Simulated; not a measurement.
# Ga: stress in a strained cell

Ga is deformed so: equal xx and yy strain of -2 %. What stress and forces result, by LAPW, PAW and all-electron datasets made for the crystal?

Program: an electronic-structure code. Level of theory: DFT PBEsol, scalar-relativistic. These are calculated values, not measurements.

**Experimental background.**

The phase meant is orthorhombic α-Ga, space group $Cmce$, stable at ambient pressure up to melting near $30\,^\circ\mathrm{C}$. All values come from reference works and serve as general checks, not fine tests.

The density of the solid is given as $5.91\ \mathrm{g\,cm^{-3}}$ [9], and the specific gravity at $20\,^\circ\mathrm{C}$ as $5.91$ [10]. The compressibility, $20\times10^{-13}\ \mathrm{cm^2\,dyn^{-1}}$ [11], corresponds to a bulk modulus of $50$ GPa, somewhat below the usual value of about $57$ GPa.

The cohesive energy is $64.8\ \mathrm{kcal\,mol^{-1}}$ [6]. The atomization enthalpy at $298.15$ K, $273.6\ \mathrm{kJ\,mol^{-1}}$ [5], is higher by between $2$ and $3\ \mathrm{kJ\,mol^{-1}}$ and includes thermal terms. The enthalpy of fusion, $80.12\ \mathrm{kJ\,kg^{-1}}$ [8], tests a model of the liquid as much as one of the crystal.

The Debye temperature is $325$ K [3]. The electronic specific heat coefficient is $0.60$ [3] or, for the normal state, $0.596\ \mathrm{mJ\,mol^{-1}\,K^{-2}}$ [7], the same within rounding. The superconducting transition is put at $1.08$ K [2], $1.083$ K [3] and $1.091$ K [4]; other forms of gallium, such as β-Ga and amorphous films, have transitions several kelvin higher.

Nuclear quadrupole resonance at $4.2$ K gives a $^{69}\mathrm{Ga}$ frequency of $11.3122$ MHz [1], a coupling $e^2Qq$ of $22.5$ MHz [1] and an asymmetry parameter of $17.9\,\%$ [1]. For spin $3/2$ the frequency follows from the other two, so these are not three independent tests. A computed field gradient must first be converted with the nuclear quadrupole moment, and only its magnitude compared.

The Ga $3d$ binding energy from X-ray photoemission is $18.5$ eV [12], on an older energy calibration. It is an electron removal energy, which a Kohn–Sham eigenvalue does not strictly represent.

Relative to a static calculation, zero-point motion lowers the cohesive energy by roughly $3\ \mathrm{kJ\,mol^{-1}}$, thermal expansion lowers the room-temperature density by roughly $1\,\%$, and electron–phonon coupling raises the electronic specific heat above its band value.

Sources

[1] a printed reference work, on nuclear quadrupole resonance data for metal compounds
[2] a printed reference work, on disorder dependence of superconducting transition temperatures
[3] a printed reference work, on magnetic transitions and superconducting properties of elements
[4] a printed reference work, on superconducting critical temperatures of elements and compounds
[5] a printed reference work, on atomization energies and heats of formation in teaching
[6] a printed reference work, on crystal bonding, cohesive energies and elasticity of elements
[7] a printed reference work, on thermodynamics and critical parameters of elemental superconductors
[8] a printed reference work, on heat storage materials for electronics cooling
[9] a printed reference work, on physical properties of inorganic compounds, iron to mercury
[10] a printed reference work, on cast iron grades and physical properties of metals
[11] a printed reference work, on pseudopotential theory of cohesion in simple metals
[12] a printed reference work, on photoelectron spectroscopy chemical shifts of metals and oxides

The runs below aren't set against these values.

## (1) The starting structure

Symmetry: Cmce, No. 64, orthorhombic system. Conventional cell: a = 4.511 Å, b = 7.645 Å, c = 4.517 Å, α = 90.00°, β = 90.00°, γ = 90.00°. Around Ga (site symmetry m) lie 7 Ga at 2.44 to 2.79 Å.

Coordinates:

```cif
data_structure
_symmetry_space_group_name_H-M 'Cmce'
_symmetry_Int_Tables_number 64
_cell_length_a 4.5107
_cell_length_b 7.6448
_cell_length_c 4.5167
_cell_angle_alpha 90.000
_cell_angle_beta 90.000
_cell_angle_gamma 90.000
_cell_volume 155.75
loop_
_atom_site_label
_atom_site_type_symbol
_atom_site_symmetry_multiplicity
_atom_site_Wyckoff_symbol
_atom_site_fract_x
_atom_site_fract_y
_atom_site_fract_z
_atom_site_occupancy
Ga1 Ga 8 f 0.50000 0.34750 0.07850 1
```

The file gives the conventional cell by its symmetry; the runs use the cell typed in the input.

Atoms are numbered in the order of the input: Ga1, Ga2, Ga3, Ga4.

## (2) After the deformation

Space group Cmce before, Cmce after.

## (3) All-electron LAPW

Input file input.yaml:

```yaml
crystal:
  lattice:
    - [2.210243, -3.745952, 0.0]
    - [2.210243, 3.745952, 0.0]
    - [0.0, 0.0, 4.5167]
  atoms:
    - { symbol: Ga, position: [0.1525, 0.8475, 0.0785] }
    - { symbol: Ga, position: [0.6525, 0.3475, 0.4215] }
    - { symbol: Ga, position: [0.8475, 0.1525, 0.9215] }
    - { symbol: Ga, position: [0.3475, 0.6525, 0.5785] }
kpoints:
  mp_grid: { grid: [9, 9, 8] }
  band_path:
    path:
      - [0.0, 0.0, 0.0]
      - [-0.5, 0.5, 0.0]
      - [-0.337035342, 0.662964658, 0.0]
      - [0.337035342, 0.337035342, 0.0]
      - [0.0, 0.0, 0.0]
      - [0.0, 0.0, 0.5]
      - [0.337035342, 0.337035342, 0.5]
      - [-0.337035342, 0.662964658, 0.5]
      - [-0.5, 0.5, 0.5]
    npoints: 5
scf:
  occupations: { method: fermi_dirac, width: 0.05 }
hamiltonian:
  xc: pbesol
  pseudopotentials: { kind: all_electron, lapw: { basis_error: 0.001 } }
output:
  forces: true
  stress: true
  eigenvalues: true
```

On the command line:

```
$ dft run input.yaml --threads 1 --pin off --max-ram 6144MiB --backend cpu --events-out ev --progress --plain --runs-dir out
```

Output, shortened:

```text
LAPW: plane waves up to 9.457 Å⁻¹, error target 1.0e-3 eV per atom; small_component_spin mean_spin; Ga in spheres of 1.196 Å, 21 of its electrons in bands, Dirac shells []
[...]
Pseudopotentials: kind: all_electron
Pseudopotential: Ga, LAPW, valence charge 21, Koelling and Harmon's equation, gaussian nucleus
Functional definition: PBEsol
[...]
Crystal: 4 atoms, lattice volume = 74.792 Å³
Basis set: ecut = 340.7645715569168 eV, 1097 PW (Γ), exchange–correlation at level 2
Bands: 51, of which v1, the nominal top of the filled ones, is band 42 counted from 1 (41 counted from 0)
Symmetry: 8 space group operations
Space group: Cmce (ITA 64), of the structure as read, at distance tolerance 4.2e-5 Å
k-points: 125 of 648
[...]
SCF iter   1: F=—  HF=-211440.337592 eV  |F-HF|=—  |Δ(HF+E_count)|=         —  Δρ=2.15e-2  dr2=2.45e-1  ethr=2.90e-4  ⟨swp⟩=2.9  Hψ=39707  notcnv=0
[...]
the basis was enlarged: its passes take 116.1 KiB over the memory plan, 1 of 1 planned eigensolver slots
[...]
SCF iter   7: F=-211440.134092 eV  HF=-211440.134092 eV  |F-HF|=1.16e-8  |Δ(HF+E_count)|=   2.35e-7  Δρ=4.47e-6  dr2=1.25e-8  ethr=4.39e-10  ⟨swp⟩=3.0  Hψ=18301  notcnv=0
[...]
NSCF: frozen V_eff on 41 k-points
SCF converged after 7 iterations
Free energy (F): -211440.134092 eV
[...]
E sigma→0 (E₀):  -211440.130603 eV
Entropy (-TS):   -0.006978 eV (-1.745 meV/atom)
Fermi energy:    11.595805 eV
[...]
--- Forces (eV/Å), atoms counted from 1 ---
  atom   1  Ga     0.00000000    -0.52167599     0.15763689
  atom   2  Ga     0.00000000    -0.52167599    -0.15763689
  atom   3  Ga     0.00000000     0.52167599    -0.15763689
  atom   4  Ga     0.00000000     0.52167599     0.15763689
[...]
--- Stress (GPa, compression-positive) ---
        0.178067       0.000000       0.000000
        0.000000       4.443379       0.000000
        0.000000       0.000000      -0.478280
  P = ⅓ Tr σ = 1.3811 GPa (13.811 kbar)
--- Band table (eV; the first three rows and the last of 125) ---
[...]
```

It took 2.5 min on 1 thread of Arm Neoverse V2, shared host; peak memory 0.98 GiB.

Read from it: pressure 1.38 GPa; no gap; largest force 0.545 eV/Å.

## (4) PAW on the default files

Input file input.yaml:

```yaml
crystal:
  lattice:
    - [2.210243, -3.745952, 0.0]
    - [2.210243, 3.745952, 0.0]
    - [0.0, 0.0, 4.5167]
  atoms:
    - { symbol: Ga, position: [0.1525, 0.8475, 0.0785] }
    - { symbol: Ga, position: [0.6525, 0.3475, 0.4215] }
    - { symbol: Ga, position: [0.8475, 0.1525, 0.9215] }
    - { symbol: Ga, position: [0.3475, 0.6525, 0.5785] }
kpoints:
  mp_grid: { grid: [9, 9, 8] }
scf:
  occupations: { method: fermi_dirac, width: 0.05 }
hamiltonian:
  xc: pbesol
  pseudopotentials: { kind: paw }
output:
  forces: true
  stress: true
  eigenvalues: true
  efg: { contact_densities: true }
```

On the command line:

```
$ dft run input.yaml --threads 1 --pin off --max-ram 6144MiB --backend cpu --events-out ev --progress --plain --runs-dir out
```

Output, shortened:

```text
[...]
Pseudopotentials: kind: paw
Pseudopotential: Ga, paw, valence charge 13, recommended cutoff 420 eV (normal)
[... 1 set-up line as earlier in the session ...]
[...]
Crystal: 4 atoms, lattice volume = 74.792 Å³
Basis set: ecut = 420 eV, 1485 PW (Γ), exchange–correlation on 60×60×64 points (8 copies of the dense FFT grid, shifted against one another)
Bands: 32, of which v1, the nominal top of the filled ones, is band 26 counted from 1 (25 counted from 0)
[... 2 set-up lines as earlier in the session ...]
k-points: 125 of 648
[...]
SCF iter   1: F=—  HF=-14972.760921 eV  |F-HF|=—  |Δ(HF+E_count)|=         —  Δρ=2.54e-3  dr2=4.67e-3  ethr=1.77e-3  ⟨swp⟩=6.0  Hψ=15337  notcnv=0  defer=4
[...]
--- Stress (GPa, compression-positive) ---
        0.139636       0.000000       0.000000
        0.000000       4.429348       0.000000
        0.000000       0.000000      -0.517380
  P = ⅓ Tr σ = 1.3505 GPa (13.505 kbar)
--- PAW observables at the nuclei: V_zz in 10²¹ V/m², potentials from the cell's mean, atoms counted from 1 ---
  atom   1  Ga V_zz =    -5.624557   η = 0.0218   by run symmetry: allowed
            electrostatic potential = -4132.810293 V   contact ρ = 187061.169879 e/Å³
  atom   2  Ga V_zz =    -5.624557   η = 0.0218   by run symmetry: allowed
            electrostatic potential = -4132.810293 V   contact ρ = 187061.169879 e/Å³
  atom   3  Ga V_zz =    -5.624557   η = 0.0218   by run symmetry: allowed
            electrostatic potential = -4132.810293 V   contact ρ = 187061.169879 e/Å³
  atom   4  Ga V_zz =    -5.624557   η = 0.0218   by run symmetry: allowed
            electrostatic potential = -4132.810293 V   contact ρ = 187061.169879 e/Å³
--- Band table (eV; the first three rows and the last of 125) ---
[...]
```

Run time: 16 s. Hardware: 1 thread of Arm Neoverse V2, shared host; peak memory 0.49 GiB.

Read from it: pressure 1.35 GPa; no gap; largest force 0.547 eV/Å; Vzz Ga1 -5.62 (η = 0.02) (10²¹ V/m²).

## (5) All-electron PAW on datasets made for the crystal

Edit input.yaml of step 4 so:

```diff
@@ -16,3 +16,3 @@
   xc: pbesol
-  pseudopotentials: { kind: paw }
+  pseudopotentials: { kind: all_electron, datasets: crystal }
 output:
```

On the command line:

```
$ dft run input.yaml --threads 1 --pin off --max-ram 6144MiB --backend cpu --events-out ev --progress --plain --runs-dir out
```

Output, shortened:

```text
[...]
[... 1 set-up line as earlier in the session ...]
Pseudopotential: Ga, paw, valence charge 13, recommended cutoff 320 eV (normal), Koelling and Harmon's equation, gaussian nucleus
[... 1 set-up line as earlier in the session ...]
[...]
Crystal: 4 atoms, lattice volume = 74.792 Å³
Basis set: ecut = 320 eV, 973 PW (Γ), exchange–correlation on 54×54×54 points (8 copies of the dense FFT grid, shifted against one another)
Bands: 32, of which v1, the nominal top of the filled ones, is band 26 counted from 1 (25 counted from 0)
[... 2 set-up lines as earlier in the session ...]
k-points: 125 of 648
[...]
SCF iter   1: F=—  HF=-211440.247098 eV  |F-HF|=—  |Δ(HF+E_count)|=         —  Δρ=2.96e-2  dr2=5.56e-1  ethr=1.14e-3  ⟨swp⟩=3.4  Hψ=20112  notcnv=0
[...]
--- Stress (GPa, compression-positive) ---
        0.174820       0.000000       0.000000
        0.000000       4.443565       0.000000
        0.000000       0.000000      -0.480848
  P = ⅓ Tr σ = 1.3792 GPa (13.792 kbar)
--- PAW observables at the nuclei: V_zz in 10²¹ V/m², potentials from the cell's mean, atoms counted from 1 ---
  atom   1  Ga V_zz =    -5.642495   η = 0.0190   by run symmetry: allowed
            electrostatic potential = -4131.188980 V   contact ρ = 187129.168911 e/Å³
  atom   2  Ga V_zz =    -5.642495   η = 0.0190   by run symmetry: allowed
            electrostatic potential = -4131.188980 V   contact ρ = 187129.168911 e/Å³
  atom   3  Ga V_zz =    -5.642495   η = 0.0190   by run symmetry: allowed
            electrostatic potential = -4131.188980 V   contact ρ = 187129.168911 e/Å³
  atom   4  Ga V_zz =    -5.642495   η = 0.0190   by run symmetry: allowed
            electrostatic potential = -4131.188980 V   contact ρ = 187129.168911 e/Å³
--- Band table (eV; the first three rows and the last of 125) ---
[...]
```

It took 51 s on 1 thread of Arm Neoverse V2, shared host; peak memory 1 GiB.

Read from it: pressure 1.38 GPa; no gap; largest force 0.545 eV/Å; Vzz Ga1 -5.64 (η = 0.02) (10²¹ V/m²).

## (6) Stress and forces compared

Stress (GPa, compression positive):

```csv
method,xx,yy,zz,yz,xz,xy
LAPW,0.18,4.44,-0.48,0.00,0.00,0.00
PAW,0.14,4.43,-0.52,0.00,0.00,0.00
crystal datasets,0.17,4.44,-0.48,0.00,0.00,0.00
```

Forces (eV/Å):

| atom | LAPW x | LAPW y | LAPW z | PAW x | PAW y | PAW z | crystal datasets x | crystal datasets y | crystal datasets z |
| --- | --- | --- | --- | --- | --- | --- | --- | --- | --- |
| Ga1 | 0.000 | -0.522 | 0.158 | 0.000 | -0.524 | 0.158 | 0.000 | -0.522 | 0.158 |
| Ga2 | 0.000 | -0.522 | -0.158 | 0.000 | -0.524 | -0.158 | 0.000 | -0.522 | -0.158 |
| Ga3 | 0.000 | 0.522 | -0.158 | 0.000 | 0.524 | -0.158 | 0.000 | 0.522 | -0.158 |
| Ga4 | 0.000 | 0.522 | 0.158 | 0.000 | 0.524 | 0.158 | 0.000 | 0.522 | 0.158 |

| method | pressure (GPa) | largest force (eV/Å) | Vzz Ga1 (10²¹ V/m²) | SCF cycles, all passes |
| --- | --- | --- | --- | --- |
| LAPW | 1.38 | 0.545 | – | 7 |
| PAW | 1.35 | 0.547 | -5.62 | 7 |
| crystal datasets | 1.38 | 0.545 | -5.64 | 9 |

## (7) Summary of results

| quantity | value |
| --- | --- |
| pressure | LAPW 1.38, PAW 1.35, crystal datasets 1.38 GPa |
| largest shear or deviatoric stress (LAPW) | 3.06 GPa |

What this shows: The largest part of the stress beyond the pressure is 3.06 GPa in size, in the yy component; the atoms are carried along and not relaxed. No run of the undeformed cell stands beside it, so the pressure holds what the given cell had before the change. PAW: stress within 0.04 GPa of LAPW, forces within 2 meV/Å. Crystal datasets: stress within 0.01 GPa of LAPW, forces within 1 meV/Å.
